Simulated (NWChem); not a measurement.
**CHCl3 (chloroform): levels of theory compared**

We compute a comparison of 4 runs (HF/STO-3G, B3LYP/6-311+G**, PBE/6-311+G**, r2SCAN/6-311+G**) of CHCl3 (chloroform). 

The results are computed with NWChem 7.3.0.

38 further runs of the same task are left out: 1 that didn't finish, 37 set aside as unsound or not needed. Runs told in other sessions of the task aren't counted.

**What is known from experiment.**

The thermochemistry is the firmest part of the record. Reference works give the standard enthalpy of formation of the gas at 298 K as −102.9 kJ/mol [3] and −103.1 kJ/mol [5], and the latter figure also appears in a third compilation [4]. The evaluated value at 0 K is −98.0 kJ/mol [3]. Complete atomisation of the gaseous molecule takes 334 kcal/mol, a figure derived from the heat of formation [16].

The compiled dipole moments are 3.47 × 10⁻³⁰ C m [7], 3.40 × 10⁻³⁰ C m [8] and 1.01 D [9], which agree to about 3%. For the first ionisation energy, reference works list 11.37 eV [2] and 11.42 ± 0.03 eV [1]. The compiled Cl–C–Cl angle is 111.3° [10].

The compiled polarisability volumes are 8.2 × 10⁻³⁰ m³ [14] and 8.50 × 10⁻²⁴ cm³ [8], or 8.2 and 8.5 Å³. Rayleigh scattering at 632.8 nm gives a polarisability anisotropy, parallel minus perpendicular, of −2.98 × 10⁻⁴⁰ C² m² J⁻¹ [7]. This is an optical-frequency quantity and is best compared with a response calculated at the same wavelength.

Gas-phase photoelectron spectroscopy places the Cl 2s level at 277.7 eV [15]. Resonant annihilation of positrons in the low-pressure gas shows that the neutral molecule binds a positron by 37 ± 3 meV; this comes from an analysis of the measured annihilation spectrum, whose data include a small correction to earlier ones [6].

The compiled C–H dissociation energy, 96 kcal/mol [11], is slightly above the usual value of about 94 kcal/mol. Zero-point motion matters for both bond-breaking energies. A static calculation omits it and so gives a larger result than the true 0 K energy, by roughly 12 kcal/mol for atomisation and 8 kcal/mol for loss of hydrogen. Thermal terms offset part of this at room temperature.

An older value of the ³⁵Cl quadrupole coupling, from microwave hyperfine structure, is 80.9 MHz in magnitude [17]. An older microwave C–Cl length of 0.1767 nm [18] is slightly longer than later determinations give.

The remaining values are doubtful as benchmarks for the free molecule. The C–H length of 0.1073 nm from the same microwave compilation [18] is short against the usual length of about 0.11 nm. The compiled proton shifts, 7.2 ppm [12] and 7.27 ppm relative to tetramethylsilane [13], match the familiar shift of chloroform in solution. They probably belong to the condensed phase, where interactions with neighbouring molecules alter the shielding.

Sources

[1] a printed reference work, on ionization potentials of molecular species
[2] a printed reference work, on gas-phase proton affinities and ionisation energies
[3] a printed reference work, on atmospheric reaction rates and gas-phase formation enthalpies
[4] a printed reference work, on thermochemistry of gases and solids in plasma processing
[5] a printed reference work, on standard enthalpies of formation and entropies
[6] "Effect of chlorination on positron binding to hydrocarbons: experiment and theory" (2021, arXiv:2104.05338)
[7] a printed reference work, on molecular polarisabilities and hyperpolarisabilities of small molecules
[8] a printed reference work, on molecular dipole moments, polarizabilities and electron affinities
[9] a printed reference work, on solvent effects in anion coordination chemistry
[10] a printed reference work, on bond angles and electron pair repulsion in molecules
[11] a printed reference work, on bond dissociation energies of gaseous molecules
[12] a printed reference work, on proton NMR shifts, units and azeotrope tables
[13] a printed reference work, on proton NMR chemical shifts and substituent effects
[14] a printed reference work, on induced dipole interactions and molecular polarizabilities
[15] a printed reference work, on core-electron binding energies of compounds by photoelectron spectroscopy
[16] a printed reference work, on atomization energies and formation heats of organic molecules
[17] a printed reference work, on nuclear quadrupole resonance coupling constants and chemical shifts
[18] a printed reference work, on microwave rotational spectra and molecular bond lengths

The runs below aren't set against these values.

## 1. The molecule

The species is CHCl3 (5 atoms), meant as a singlet with charge 0. As SMILES, `ClC(Cl)Cl`. The C2–Cl4 distance was set to 3.166 Å, away from the relaxed value. At this shape a bond of the SMILES string is far longer than usual.

Bond lengths: Cl1–C2 1.759 Å, C2–Cl3 1.759 Å, C2–H5 1.085 Å. Angles: Cl1–C2–Cl3 111.2°, Cl1–C2–H5 107.7°, Cl3–C2–H5 107.7°.

## 2. The energy at HF/STO-3G (run 1)

run.py reads:

```python
from ase import Atoms
from ase.calculators.nwchem import NWChem

atoms = Atoms('ClCClClH', positions=[
    [0.314615, 0.668174, 2.510890],
    [1.036195, 0.361884, 0.936200],
    [2.219955, -0.936486, 1.022080],
    [-1.182490, -0.256800, -1.236530],
    [1.556095, 1.263124, 0.630020],
])

calc = NWChem(
    label='calc',
    theory='scf',
    memory='2200 mb',
    basis='STO-3G',
    basispar='spherical bse',
    scf={'nopen': '0', 'rhf': None, 'thresh': '1e-08', 'maxiter': '80'},
    task='energy',
)
atoms.calc = calc

print(f"energy = {atoms.get_potential_energy():.6f} eV")
print("dipole (e A):", atoms.get_dipole_moment().round(4))
```

Launch:

```console
export ASE_NWCHEM_COMMAND="nwchem PREFIX.nwi > PREFIX.nwo"
python run.py
```

The program printed:

```text
energy = -38136.057826 eV
dipole (e A): [0.698  0.3591 0.5064]
```

The calculator wrote calc.nwi:

```
title "calc"

permanent_dir calc

scratch_dir calc

start calc

geometry units angstrom nocenter noautosym noautoz
  Cl 3.1461499999999998e-01 6.6817400000000005e-01 2.5108899999999998e+00
  C  1.0361950000000000e+00 3.6188399999999998e-01 9.3620000000000003e-01
  Cl 2.2199550000000001e+00 -9.3648600000000004e-01 1.0220800000000001e+00
  Cl -1.1824900000000000e+00 -2.5679999999999997e-01 -1.2365299999999999e+00
  H  1.5560950000000000e+00 1.2631239999999999e+00 6.3002000000000002e-01
end

memory 2200 mb

basis spherical bse noprint
   * library STO-3G
end

scf
  nopen 0
  rhf
  thresh 1e-08
  maxiter 80
end

task scf energy
```

calc.nwo:

```text
Northwest Computational Chemistry Package (NWChem) 7.3.0
             --------------------------------------------------------

           Job information
           ---------------

    nwchem branch   = 7.3.0
    use scalapack   = T
    input           = calc.nwi
    prefix          = calc.
    data base       = calc/calc.db
    status          = startup
    nproc           =        1

           Memory information
           ------------------

[... 5 lines left out ...]
    hardfail = no
[... 122 lines left out ...]
         Quadratically convergent ROHF
[... 14 lines left out ...]
       Final RHF  results
[... 4 lines left out ...]
      Two-electron energy =    754.003388829688
[... 42 lines left out ...]
                       ROHF Final Molecular Orbital Analysis
[... 162 lines left out ...]
       Multipole analysis of the density wrt the origin
       ------------------------------------------------

     L   x y z        total         open         nuclear
     -   - - -        -----         ----         -------
     0   0 0 0     -0.000000      0.000000     58.000000

     1   1 0 0      1.319082      0.000000     58.125373
[... 8 lines of this table left out ...]
     2   0 0 2    -31.837293      0.000000    559.177003

 Task  times  cpu:        1.8s     wall:        1.8s
 Total times  cpu:        1.9s     wall:        1.9s
```

Wall time 3.3 s (1 thread of Intel Xeon 6975P-C (Granite Rapids), shared host); peak memory 0.1 GiB.

## 3. The energy at B3LYP/6-311+G(d,p) (run 2)

run.py reads:

```python
from ase import Atoms
from ase.calculators.nwchem import NWChem

atoms = Atoms(['Cl', 'C', 'Cl', 'Cl', 'H'], positions=[
    [0.314615, 0.668174, 2.510890],
    [1.036195, 0.361884, 0.936200],
    [2.219955, -0.936486, 1.022080],
    [-1.182490, -0.256800, -1.236530],
    [1.556095, 1.263124, 0.630020],
])

calc = NWChem(
    label='chcl3',
    theory='dft',
    memory='2200 mb',
    basis='6-311+G**',
    basispar='spherical bse',
    dft={'xc': 'b3lyp', 'mult': '1', 'grid': 'fine', 'convergence': 'energy 1e-08', 'iterations': '100', 'mulliken': None},
    task='energy',
)
atoms.calc = calc

e = atoms.get_potential_energy()
print(f"E = {e:.6f} eV")
print("dipole (e A):", atoms.get_dipole_moment().round(4))
```

Launch:

```console
export ASE_NWCHEM_COMMAND="nwchem PREFIX.nwi > PREFIX.nwo"
python run.py
```

The program printed:

```text
E = -38620.275441 eV
dipole (e A): [0.8408 0.2818 0.7725]
```

The calculator wrote chcl3.nwi:

```
title "chcl3"

permanent_dir chcl3

scratch_dir chcl3

start chcl3

geometry units angstrom nocenter noautosym noautoz
  Cl 3.1461499999999998e-01 6.6817400000000005e-01 2.5108899999999998e+00
  C  1.0361950000000000e+00 3.6188399999999998e-01 9.3620000000000003e-01
  Cl 2.2199550000000001e+00 -9.3648600000000004e-01 1.0220800000000001e+00
  Cl -1.1824900000000000e+00 -2.5679999999999997e-01 -1.2365299999999999e+00
  H  1.5560950000000000e+00 1.2631239999999999e+00 6.3002000000000002e-01
end

memory 2200 mb

basis spherical bse noprint
   * library 6-311+G**
end

dft
  xc b3lyp
  mult 1
  grid fine
  convergence energy 1e-08
  iterations 100
  mulliken
end

task dft energy
```

chcl3.nwo:

```text
Northwest Computational Chemistry Package (NWChem) 7.3.0
             --------------------------------------------------------

           Job information
           ---------------

    nwchem branch   = 7.3.0
    use scalapack   = T
    input           = chcl3.nwi
    prefix          = chcl3.
    data base       = chcl3/chcl3.db
    status          = startup
    nproc           =        1

           Memory information
           ------------------

[... 5 lines left out ...]
    hardfail = no
[... 111 lines left out ...]
          Convergence on energy requested:  1.00D-08
[... 26 lines left out ...]
          Convergence Information
[... 30 lines left out ...]
 1-e energy   =   -2391.009109
[... 51 lines left out ...]
      One electron energy =    -2391.125611667857
[... 8 lines left out ...]
                       DFT Final Molecular Orbital Analysis
[... 884 lines left out ...]
     Multipole analysis of the density
     ---------------------------------

     L   x y z        total         alpha         beta         nuclear
     -   - - -        -----         -----         ----         -------
     0   0 0 0      0.000000    -29.000000    -29.000000     58.000000

     1   1 0 0      1.588814    -28.268280    -28.268280     58.125373
[... 8 lines of this table left out ...]
     2   0 0 2    -31.951186   -295.564094   -295.564094    559.177003

 Task  times  cpu:       23.7s     wall:       23.7s
 Total times  cpu:       23.8s     wall:       23.8s
```

Run time: 25 s. Hardware: 1 thread of Intel Xeon 6975P-C (Granite Rapids), shared host; peak memory 0.12 GiB.

Run 3 isn't shown in full; the table further down has it.

## 4. A single-point energy at r2SCAN/6-311+G(d,p) (run 4)

test.nw reads:

```
start test
memory 2200 mb
charge 0
geometry noautosym nocenter noautoz
   Cl    0.314615    0.668174    2.510890
   C     1.036195    0.361884    0.936200
   Cl    2.219955   -0.936486    1.022080
   Cl   -1.182490   -0.256800   -1.236530
   H     1.556095    1.263124    0.630020
end
basis "ao basis" spherical bse
   * library 6-311+G**
end
dft
   xc r2scan
   grid fine
   convergence energy 1e-08
   iterations 100
   mulliken
end
task dft energy
```

Launch:

```console
nwchem test.nw > test.out
```

The program printed:

```text
[...]
          Wavefunction type:  closed shell.
          No. of atoms     :     5
          No. of electrons :    58
[...]
          Charge           :     0
          Spin multiplicity:     1
[...]
          AO basis - number of functions:   118
[...]
              XC Information
              --------------
                      r^2SCAN Method XC Functional
               r^2SCAN metaGGA Exchange Functional  1.000
                     r^2SCAN Correlation Potential  1.000
[...]
 d= 0,ls=0.0,diis     1  -1418.7976929587 -1.64D+03  6.22D-02  2.71D+00     2.5
[...]
 d= 0,ls=0.5,diis    85  -1419.1080077429 -8.80D-09  3.88D-07  1.77D-07   147.6
         Total DFT energy =    -1419.108007750640
      One electron energy =    -2391.086180362282
           Coulomb energy =      844.067698142859
    Exchange-Corr. energy =      -90.197002763238
 Nuclear repulsion energy =      218.107477232020
[...]
      Total Density - Mulliken Population Analysis
     ---------------------------------------------
    Atom       Charge   Shell Charges
 -----------   ------   -------------------------------------------------------
    1 Cl  17    16.68   0.78  1.19  0.90  1.08  1.02  1.04  7.41 -1.50  1.06  2.92  1.04 -0.19 -0.09  0.03
    2 C    6     6.62   1.11  0.88  0.52  0.84  1.36  0.61  0.84  0.25  0.14  0.08
    3 Cl  17    16.68   0.78  1.19  0.90  1.08  1.02  1.04  7.41 -1.50  1.06  2.92  1.04 -0.19 -0.09  0.03
    4 Cl  17    17.31   0.78  1.19  0.90  1.08  1.02  1.04  7.40 -1.50  1.05  2.87  1.57 -0.02 -0.07  0.00
    5 H    1     0.70   0.26  0.45 -0.03  0.03
[...]
```

Wall time 2.5 min (1 thread of Intel Xeon 6975P-C (Granite Rapids), shared host); peak memory 0.12 GiB.

## 5. All runs side by side

| run | level | iteration cap | module | energy (Eh) | dipole moment (D) | HOMO energy (eV) | LUMO energy (eV) | wall time |
| --- | --- | --- | --- | --- | --- | --- | --- | --- |
| 1 | HF/STO-3G | 80 | scf | -1401.474287 | 4.49 | -7.53 | -1.33 | 3.3 s |
| 2 | B3LYP/6-311+G** | 100 | dft | -1419.268956 | 5.65 | -7.67 | -5.90 | 25 s |
| 3 | PBE/6-311+G** | 100 | dft | -1418.626481 | 5.50 | -6.52 | -6.25 | 2.7 min |
| 4 | r2SCAN/6-311+G** | 100 | dft | -1419.108008 | 5.70 | -6.82 | -6.38 | 2.5 min |

## 6. Outcome

| quantity | value |
| --- | --- |
| run 4: total energy | -1419.10801 Eh |
| run 4: dipole moment | 5.70 D |
| run 4: HOMO energy | -6.82 eV |
| run 4: LUMO energy | -6.38 eV |
| run 4: HOMO–LUMO gap | 0.44 eV |

In words: The dipole moment (its size) runs from 4.49 D (HF/STO-3G) to 5.70 D (r2SCAN/6-311+G**). The two ends differ in method and basis. The HOMO–LUMO gap runs from 0.27 eV (PBE/6-311+G**) to 6.20 eV (HF/STO-3G). Totals of different functionals can't be ranked against each other. In run 1 the basis is minimal, so the values are rough. In all runs a closed-shell determinant meets a far-stretched bond; if it breaks into open shells, such a determinant describes it badly, and no broken-symmetry solution was shown. All runs together took 5.6 min, the longest 2.7 min.
